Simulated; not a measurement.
# SiC: levels of theory, part 3 of 4

Aim: for SiC, compare levels of theory.

DFT LDA, scalar-relativistic, plane waves, PAW, and further levels as typed in the inputs. The steps go on from the part before.

**4. Relaxing cell and atoms: PBEsol**

Contents of input.yaml:

```yaml
crystal:
  lattice:
    - [3.0756941497, 0.0, 0.0]
    - [-1.5378470748, 2.6636292679, 0.0]
    - [0.0, 0.0, 10.07064648]
  atoms:
    - { symbol: Si, position: [0.6666666667, 0.3333333333, 0.93784198] }
    - { symbol: Si, position: [0.3333333333, 0.6666666667, 0.43784198] }
    - { symbol: Si, position: [0.0, 0.0, 0.68789438] }
    - { symbol: Si, position: [0.0, 0.0, 0.18789438] }
    - { symbol: C, position: [0.6666666667, 0.3333333333, 0.74980259] }
    - { symbol: C, position: [0.3333333333, 0.6666666667, 0.24980259] }
    - { symbol: C, position: [0.0, 0.0, 0.50046005] }
    - { symbol: C, position: [0.0, 0.0, 0.00046005] }
scf:
  occupations: { method: fixed }
output:
  forces: true
  stress: true
  eigenvalues: true
kpoints:
  mp_grid: { grid: [14, 14, 4] }
hamiltonian:
  xc: pbesol
relax:
  f_tol: 0.003
  max_steps: 80
  cell: { stress_tol: 0.03 }
```

The run is started by

```bash
dft run input.yaml --threads 4 --pin off --max-ram 16384MiB --backend cpu --events-out ev --progress --plain --runs-dir out
```

Log:

```text
Warning: RAYON_NUM_THREADS=4 ignored (pool sized by the plan → 4); use --threads N
Engine: dft, x86_64-unknown-linux-gnu
Pseudopotentials: kind: paw
Pseudopotential: Si, paw, valence charge 4, recommended cutoff 420 eV (normal), Si.paw
Pseudopotential: C, paw, valence charge 4, recommended cutoff 420 eV (normal), C.paw
Functional definition: PBEsol
  exchange = pbesol_x
  correlation = pbesol_c
Crystal: 8 atoms, lattice volume = 82.504 Å³
Basis set: ecut = 420 eV, 1605 PW (Γ), exchange–correlation on 48×48×144 points (8 copies of the dense FFT grid, shifted against one another)
Bands: 24, of which v1, the nominal top of the filled ones, is band 16 counted from 1 (15 counted from 0)
Symmetry: 12 space group operations
Space group: P63mc (ITA 186), of the structure as read, at distance tolerance 4.4e-5 Å
k-points: 72 of 784 (time reversal used)
Non-local potential: Si, projectors of the file, l = 0: 2, l = 1: 2, l = 2: 2
Non-local potential: C, projectors of the file, l = 0: 2, l = 1: 2, l = 2: 1
PAW form: soft (Blöchl's): semilocal exchange-correlation on the pseudo side does not see the compensation charge
PAW frozen core: Si, regenerated for the run's functional, and the local potential with it (the file was generated under x = pbe(κ = 0.804, μ = 0.2195149727645171), c = pbe(β = 0.06672455060314922))
PAW frozen core: C, regenerated for the run's functional, and the local potential with it (the file was generated under x = pbe(κ = 0.804, μ = 0.2195149727645171), c = pbe(β = 0.06672455060314922))
PAW one-centre angular grid: Si, 110 points (default); XC on 64 Gauss nodes
PAW one-centre angular grid: C, 110 points (default); XC on 64 Gauss nodes
Initial density: superposition of atomic densities (neutral atoms: chi_scale 0, normalization atom), corrected by the library's trained network
Initial wavefunctions: pseudopotential atomic-orbital guess
Functional: x = pbesol(κ = 0.804, μ = 0.12345679012345678), c = pbesol(β = 0.046)
SCF iter   1: F=—  HF=-3474.857495 eV  |F-HF|=—  |Δ(HF+E_count)|=         —  Δρ=8.61e-3  dr2=7.43e-2  ethr=1.77e-3  ⟨swp⟩=4.3  Hψ=7785  notcnv=0  defer=418
preconditioner: auto → none  [insulator: Δε(μ)=2.013 eV  Ē_g=11.854 eV  n_scr=6 (ndim 8)  ℏωp=23.1 eV  f_vac=0.000  ε∞_Penn≈4.8]
SCF iter   2: F=—  HF=-3474.836991 eV  |F-HF|=—  |Δ(HF+E_count)|=   2.05e-2  Δρ=2.47e-3  dr2=4.10e-3  ethr=2.32e-4  ⟨swp⟩=2.4  Hψ=3380  notcnv=0  defer=430
SCF iter   3: F=—  HF=-3474.835921 eV  |F-HF|=—  |Δ(HF+E_count)|=   1.07e-3  Δρ=7.99e-4  dr2=3.77e-4  ethr=1.28e-5  ⟨swp⟩=2.0  Hψ=2728  notcnv=0  defer=432
SCF iter   4: F=—  HF=-3474.835927 eV  |F-HF|=—  |Δ(HF+E_count)|=   5.46e-6  Δρ=2.12e-4  dr2=4.22e-5  ethr=1.18e-6  ⟨swp⟩=2.9  Hψ=2762  notcnv=0  defer=396
SCF iter   5: F=—  HF=-3474.835832 eV  |F-HF|=—  |Δ(HF+E_count)|=   9.43e-5  Δρ=7.11e-5  dr2=2.09e-6  ethr=1.32e-7  ⟨swp⟩=2.1  Hψ=2355  notcnv=0  defer=264
SCF iter   6: F=—  HF=-3474.835834 eV  |F-HF|=—  |Δ(HF+E_count)|=   1.08e-6  Δρ=1.07e-5  dr2=2.53e-7  ethr=6.52e-9  ⟨swp⟩=2.2  Hψ=2403  notcnv=0  defer=264
SCF iter   7: F=-3474.835833 eV  HF=-3474.835833 eV  |F-HF|=1.01e-8  |Δ(HF+E_count)|=   4.11e-8  Δρ=4.17e-6  dr2=1.60e-8  ethr=3.13e-10  ⟨swp⟩=11.8  Hψ=9582  notcnv=0
SCF 1 converged in 7 iterations: F = -3474.835833 eV  dr2 = 1.60e-8
relax step   1: F+E_penalty+E_count = -3474.83583347 eV  Δ(F+E_penalty+E_count) = +0.000e0 eV  max|allowed force component| = 4.899e-3 eV/Å  Δτ_max = 0.0000 Å  P = +0.460 GPa  Ω = 82.504 Å³  (7 SCF iters, dr2 threshold 1.00e-7 eV, accepted)
Crystal: 8 atoms, lattice volume = 82.595 Å³
Initial density: handed on by an earlier stage of this run
Initial wavefunctions: those handed on with the density
iter 1 solved again at ethr=2.51e-7 eV; its pass at ethr=3.10e-3 eV (dr2=8.02e-5 eV) is discarded
SCF iter   1: F=—  HF=-3474.835971 eV  |F-HF|=—  |Δ(HF+E_count)|=         —  Δρ=2.77e-4  dr2=7.70e-5  ethr=2.51e-7  ⟨swp⟩=1.0  Hψ=6336  notcnv=0  defer=216
preconditioner: auto → none  [insulator: Δε(μ)=2.115 eV  Ē_g=11.884 eV  n_scr=6 (ndim 8)  ℏωp=23.1 eV  f_vac=0.000  ε∞_Penn≈4.8]
SCF iter   2: F=—  HF=-3474.835859 eV  |F-HF|=—  |Δ(HF+E_count)|=   1.12e-4  Δρ=6.96e-5  dr2=3.33e-6  ethr=2.40e-7  ⟨swp⟩=2.0  Hψ=2659  notcnv=0  defer=216
SCF iter   3: F=-3474.835858 eV  HF=-3474.835858 eV  |F-HF|=1.01e-7  |Δ(HF+E_count)|=   1.03e-6  Δρ=2.12e-5  dr2=3.08e-7  ethr=1.95e-9  ⟨swp⟩=8.5  Hψ=10000  notcnv=0
SCF 2 converged in 3 iterations: F = -3474.835858 eV  dr2 = 3.08e-7
relax step   2: F+E_penalty+E_count = -3474.83585808 eV  Δ(F+E_penalty+E_count) = -2.461e-5 eV  max|allowed force component| = 4.229e-3 eV/Å  Δτ_max = 0.0002 Å  P = +0.210 GPa  Ω = 82.595 Å³  energy of the carried Pulay correction = -1.701e-4 eV  (3 SCF iters, dr2 threshold 6.24e-7 eV, accepted)
Crystal: 8 atoms, lattice volume = 82.676 Å³
iter 1 solved again at ethr=2.13e-7 eV; its pass at ethr=3.10e-3 eV (dr2=6.82e-5 eV) is discarded
SCF iter   1: F=—  HF=-3474.835867 eV  |F-HF|=—  |Δ(HF+E_count)|=         —  Δρ=2.51e-4  dr2=6.54e-5  ethr=2.13e-7  ⟨swp⟩=1.0  Hψ=6336  notcnv=0  defer=214
preconditioner: auto → none  [insulator: Δε(μ)=2.114 eV  Ē_g=11.877 eV  n_scr=6 (ndim 8)  ℏωp=23.1 eV  f_vac=0.000  ε∞_Penn≈4.8]
SCF iter   2: F=—  HF=-3474.835758 eV  |F-HF|=—  |Δ(HF+E_count)|=   1.09e-4  Δρ=6.78e-5  dr2=3.10e-6  ethr=2.04e-7  ⟨swp⟩=2.0  Hψ=2653  notcnv=0  defer=214
SCF iter   3: F=—  HF=-3474.835757 eV  |F-HF|=—  |Δ(HF+E_count)|=   9.22e-7  Δρ=2.20e-5  dr2=3.53e-7  ethr=9.68e-9  ⟨swp⟩=2.0  Hψ=2456  notcnv=0  defer=214
SCF iter   4: F=-3474.835757 eV  HF=-3474.835757 eV  |F-HF|=7.23e-8  |Δ(HF+E_count)|=   4.70e-8  Δρ=6.53e-6  dr2=9.05e-8  ethr=3.73e-10  ⟨swp⟩=7.8  Hψ=9438  notcnv=0
SCF 3 converged in 4 iterations: F = -3474.835757 eV  dr2 = 9.05e-8
relax step   3: F+E_penalty+E_count = -3474.83575726 eV  Δ(F+E_penalty+E_count) = +1.008e-4 eV  max|allowed force component| = 1.195e-3 eV/Å  Δτ_max = 0.0002 Å  P = -0.011 GPa  Ω = 82.676 Å³  energy of the carried Pulay correction = -3.204e-4 eV  (4 SCF iters, dr2 threshold 1.19e-7 eV, accepted)
Crystal: 8 atoms, lattice volume = 82.671 Å³
iter 1 solved again at ethr=2.71e-9 eV; its pass at ethr=3.10e-3 eV (dr2=8.66e-7 eV) is discarded
SCF iter   1: F=—  HF=-3474.835855 eV  |F-HF|=—  |Δ(HF+E_count)|=         —  Δρ=3.75e-5  dr2=1.12e-6  ethr=2.71e-9  ⟨swp⟩=2.5  Hψ=7256  notcnv=0  defer=1
preconditioner: auto → none  [insulator: Δε(μ)=2.117 eV  Ē_g=11.879 eV  n_scr=6 (ndim 8)  ℏωp=23.1 eV  f_vac=0.000  ε∞_Penn≈4.8]
SCF iter   2: F=—  HF=-3474.835766 eV  |F-HF|=—  |Δ(HF+E_count)|=   8.87e-5  Δρ=1.17e-5  dr2=1.21e-7  ethr=2.71e-9  ⟨swp⟩=2.0  Hψ=2612  notcnv=0  defer=1
SCF iter   3: F=—  HF=-3474.835766 eV  |F-HF|=—  |Δ(HF+E_count)|=   3.09e-8  Δρ=5.16e-6  dr2=3.12e-8  ethr=3.77e-10  ⟨swp⟩=2.1  Hψ=2373  notcnv=0  defer=1
SCF iter   4: F=-3474.835766 eV  HF=-3474.835766 eV  |F-HF|=3.63e-10  |Δ(HF+E_count)|=   8.20e-9  Δρ=1.62e-6  dr2=1.06e-9  ethr=2.35e-11  ⟨swp⟩=5.9  Hψ=9891  notcnv=0
SCF 4 converged in 4 iterations: F = -3474.835766 eV  dr2 = 1.06e-9
relax step   4: F+E_penalty+E_count = -3474.83576641 eV  Δ(F+E_penalty+E_count) = -9.156e-6 eV  max|allowed force component| = 2.450e-3 eV/Å  Δτ_max = 0.0001 Å  P = +0.000 GPa  Ω = 82.671 Å³  energy of the carried Pulay correction = -3.122e-4 eV  (4 SCF iters, dr2 threshold 7.51e-9 eV, accepted)
Initial wavefunctions: pseudopotential atomic-orbital guess (no wavefunctions were taken with the density)
iter 1 solved again at ethr=5.95e-8 eV; its pass at ethr=3.10e-3 eV (dr2=1.90e-5 eV) is discarded
SCF iter   1: F=—  HF=-3474.836156 eV  |F-HF|=—  |Δ(HF+E_count)|=         —  Δρ=1.12e-5  dr2=1.42e-8  ethr=5.95e-8  ⟨swp⟩=3.2  Hψ=12384  notcnv=0  defer=432
preconditioner: auto → none  [insulator: Δε(μ)=2.117 eV  Ē_g=11.884 eV  n_scr=6 (ndim 8)  ℏωp=23.1 eV  f_vac=0.000  ε∞_Penn≈4.8]
SCF iter   2: F=—  HF=-3474.836068 eV  |F-HF|=—  |Δ(HF+E_count)|=   8.78e-5  Δρ=5.52e-6  dr2=3.11e-9  ethr=4.45e-11  ⟨swp⟩=3.1  Hψ=3207  notcnv=0  defer=420
SCF iter   3: F=—  HF=-3474.836068 eV  |F-HF|=—  |Δ(HF+E_count)|=   1.53e-8  Δρ=2.56e-6  dr2=5.48e-10  ethr=9.71e-12  ⟨swp⟩=2.4  Hψ=2636  notcnv=0  defer=420
SCF iter   4: F=—  HF=-3474.836068 eV  |F-HF|=—  |Δ(HF+E_count)|=   4.34e-9  Δρ=2.76e-7  dr2=1.38e-10  ethr=1.71e-12  ⟨swp⟩=2.3  Hψ=2424  notcnv=0  defer=420
SCF iter   5: F=-3474.836068 eV  HF=-3474.836068 eV  |F-HF|=4.09e-12  |Δ(HF+E_count)|=  3.14e-11  Δρ=8.95e-8  dr2=6.39e-12  ethr=1.00e-12  ⟨swp⟩=11.3  Hψ=12160  notcnv=0
SCF 5 converged in 5 iterations: F = -3474.836068 eV  dr2 = 6.39e-12
relax step   5: F+E_penalty+E_count = -3474.83606816 eV  Δ(F+E_penalty+E_count) = -3.018e-4 eV  max|allowed force component| = 2.433e-3 eV/Å  Δτ_max = 0.0000 Å  P = +0.007 GPa  Ω = 82.671 Å³  stress off target by 2.16e-2 GPa  SCF on the basis re-selected at this cell (its energy is not comparable with the rows above)  (5 SCF iters)
basis re-selected at this cell: Δ(F+E_penalty+E_count) = -3.018e-4 eV, ΔP = +0.007 GPa vs the last step (what re-selecting the basis moved, of the pressure what is left beyond the Pulay correction that the steps carried, after the strain that the cell walked since its last selection, with what the two solves' SCF thresholds leave and, on support functions, any second-order correction that the steps lacked; it is no measure of the basis error at this ecutwfc). This SCF's stress stands 2.16e-2 GPa from its target on what of the cell is left free (relax.cell.stress_tol is 3.00e-2 GPa) and its largest allowed force component is 2.43e-3 eV/Å (relax.f_tol is 3.00e-3 eV/Å): within both
SCF converged after 5 iterations
Free energy (F): -3474.836068 eV
Harris-Foulkes:  -3474.836068 eV  (|F-HF|=4.09e-12)
Internal energy: -3474.836068 eV  (E = F + TS)
E sigma→0 (E₀):  -3474.836068 eV
Fermi energy:    9.499750 eV
--- Per-component energies (eV) ---
  E_band       = 112.615285
  E_kinetic    = 541.266972
  E_local      = -416.470589  (includes V_loc(G=0)·N_el)
  E_nonlocal   = 207.930131
  E_hartree    = 126.912847
  E_xc         = -418.577296
  E_vxc        = -436.720601  (∫ρ·V_xc dr)
  E_paw        = -2377.358175  (= ΣΔE_a)
  E_vpaw       = -37.216370  (= ΣTr[D̂ρ^β])
  E_aug_tail   = 0.000052  (compensation charges beyond the density's cutoff)
  E_ewald      = -1138.750654
  E_core_change = 0.210645  (= ΣΔE_core)
  E_smearing   = -0.000000  (= −TS)
  E_closure    = -0.000000  (closes the sum)
  Σ components = -3474.836068   (vs F -3474.836068, Δ=0.00e0)
--- Forces (eV/Å), atoms counted from 1 ---
  atom   1  Si    -0.00000000     0.00000000     0.00220068
  atom   2  Si     0.00000000    -0.00000000     0.00220068
  atom   3  Si     0.00000000    -0.00000000     0.00240182
  atom   4  Si    -0.00000000     0.00000000     0.00240182
  atom   5  C     -0.00000000     0.00000000    -0.00216776
  atom   6  C      0.00000000    -0.00000000    -0.00216776
  atom   7  C     -0.00000000     0.00000000    -0.00243247
  atom   8  C      0.00000000    -0.00000000    -0.00243247
  max |Σ_I F_I| component: 4.54e-6 eV/Å
--- Stress (GPa, compression-positive) ---
       -0.000531       0.000000      -0.000000
        0.000000      -0.000531       0.000000
       -0.000000       0.000000       0.021611
  P = ⅓ Tr σ = 0.0068 GPa (0.068 kbar)
--- Band table (eV; the first three rows and the last of 72) ---
  k-point 0: bands = ["-6.0074", "-4.8232", "-4.7874", "-2.4004", "0.8231", "5.0958", "5.1346", "8.3073", "8.3073", "8.7702", "8.7702", "8.9128", "8.9128", "9.4475", "9.4998", "9.4998", "14.5257", "15.1038", "15.7298", "15.7438", "16.4086", "16.4086", "16.4240", "16.4240"]
  k-point 1: bands = ["-5.9306", "-5.3237", "-4.1636", "-2.7417", "1.2887", "3.6762", "6.5777", "8.3442", "8.3442", "8.6165", "8.6165", "9.0162", "9.0839", "9.0839", "9.4437", "9.4437", "14.5796", "14.9552", "15.9281", "15.9912", "16.4514", "16.4514", "16.4556", "16.4556"]
  k-point 2: bands = ["-5.7014", "-5.7014", "-3.4383", "-3.4383", "2.3536", "2.3536", "7.9465", "7.9465", "8.4517", "8.4517", "8.4517", "8.4517", "9.2921", "9.2921", "9.2921", "9.2921", "14.7336", "14.7336", "16.1878", "16.1878", "16.4945", "16.4945", "16.4945", "16.4945"]
  k-point 71: bands = ["-1.5583", "-1.5583", "-1.1660", "-1.1660", "2.0678", "2.0678", "2.4015", "2.4015", "3.7776", "3.7776", "4.5941", "4.5941", "6.5882", "6.5882", "7.1497", "7.1497", "12.6715", "12.6715", "15.9458", "15.9458", "16.1734", "16.1734", "18.1113", "18.1113"]
--- Relaxed structure (4 steps of the walk, 4 accepted, 1 SCFs on fresh bases) ---
  F+E_penalty+E_count = -3474.83606816 eV   max|allowed force component| = 2.433e-3 eV/Å   (the final SCF, on the basis selected at the relaxed cell)
  cell:  # Å, volume = 82.6713 Å³
    - [3.078022660475278, -2.888933666588208e-11, 1.8976922449395184e-19]
    - [-1.53901133021262, 2.665645817410199, -1.0854236016701588e-19]
    - [6.213552712487206e-19, -5.16371976717906e-20, 10.075826829749976]
  atoms:
    - { symbol: Si, position: [0.6666666666666669, 0.33333333333333337, 0.9378307356085518] }
    - { symbol: Si, position: [0.33333333333333337, 0.6666666666666669, 0.43783073560855174] }
    - { symbol: Si, position: [1.5800464683013214e-21, 1.6970753002143463e-32, 0.6879030731149257] }
    - { symbol: Si, position: [1.5800464683010626e-21, 1.738828859555554e-32, 0.18790307311492566] }
    - { symbol: C, position: [0.6666666666666669, 0.33333333333333337, 0.7498107794328251] }
    - { symbol: C, position: [0.33333333333333337, 0.6666666666666669, 0.249810779432825] }
    - { symbol: C, position: [-1.0247821441718102e-21, -1.1205000231134176e-32, 0.500454411843698] }
    - { symbol: C, position: [-1.0247821441728123e-21, -1.1178473731739933e-32, 0.0004544118436978185] }
```

It took 17 s on 4 threads of Intel Xeon Platinum 8488C (Sapphire Rapids), shared host; peak memory 0.46 GiB.

The steps of the relaxation:

```csv
step,E - E(step 1) (eV/cell),largest force component (eV/Å),pressure (GPa),volume (Å³)
1,0.0000,0.0049,0.46,82.50
2,0.0000,0.0042,0.21,82.60
3,0.0001,0.0012,-0.01,82.68
4,0.0001,0.0024,0.00,82.67
5,-0.0002,0.0024,0.01,82.67
```

Step 1 is the start. Step 5 repeats the geometry before it on a plane-wave basis chosen anew for that cell, so its energy need not be comparable with the rows above.

|  | before | after | change |
| --- | --- | --- | --- |
| a (Å) | 3.076 | 3.078 | +0.1 % |
| b (Å) | 3.076 | 3.078 | +0.1 % |
| c (Å) | 10.071 | 10.076 | +0.1 % |
| volume (Å³/atom) | 10.31 | 10.33 | +0.2 % |
| shortest distance (Å) | 1.882 | 1.883 | +0.1 % |
| space group (0.01 Å) | P6_3mc | P6_3mc | same |

The run keeps the 12 symmetry operations of the start, so it could not have lowered the symmetry.

[end of part 3 of 4]
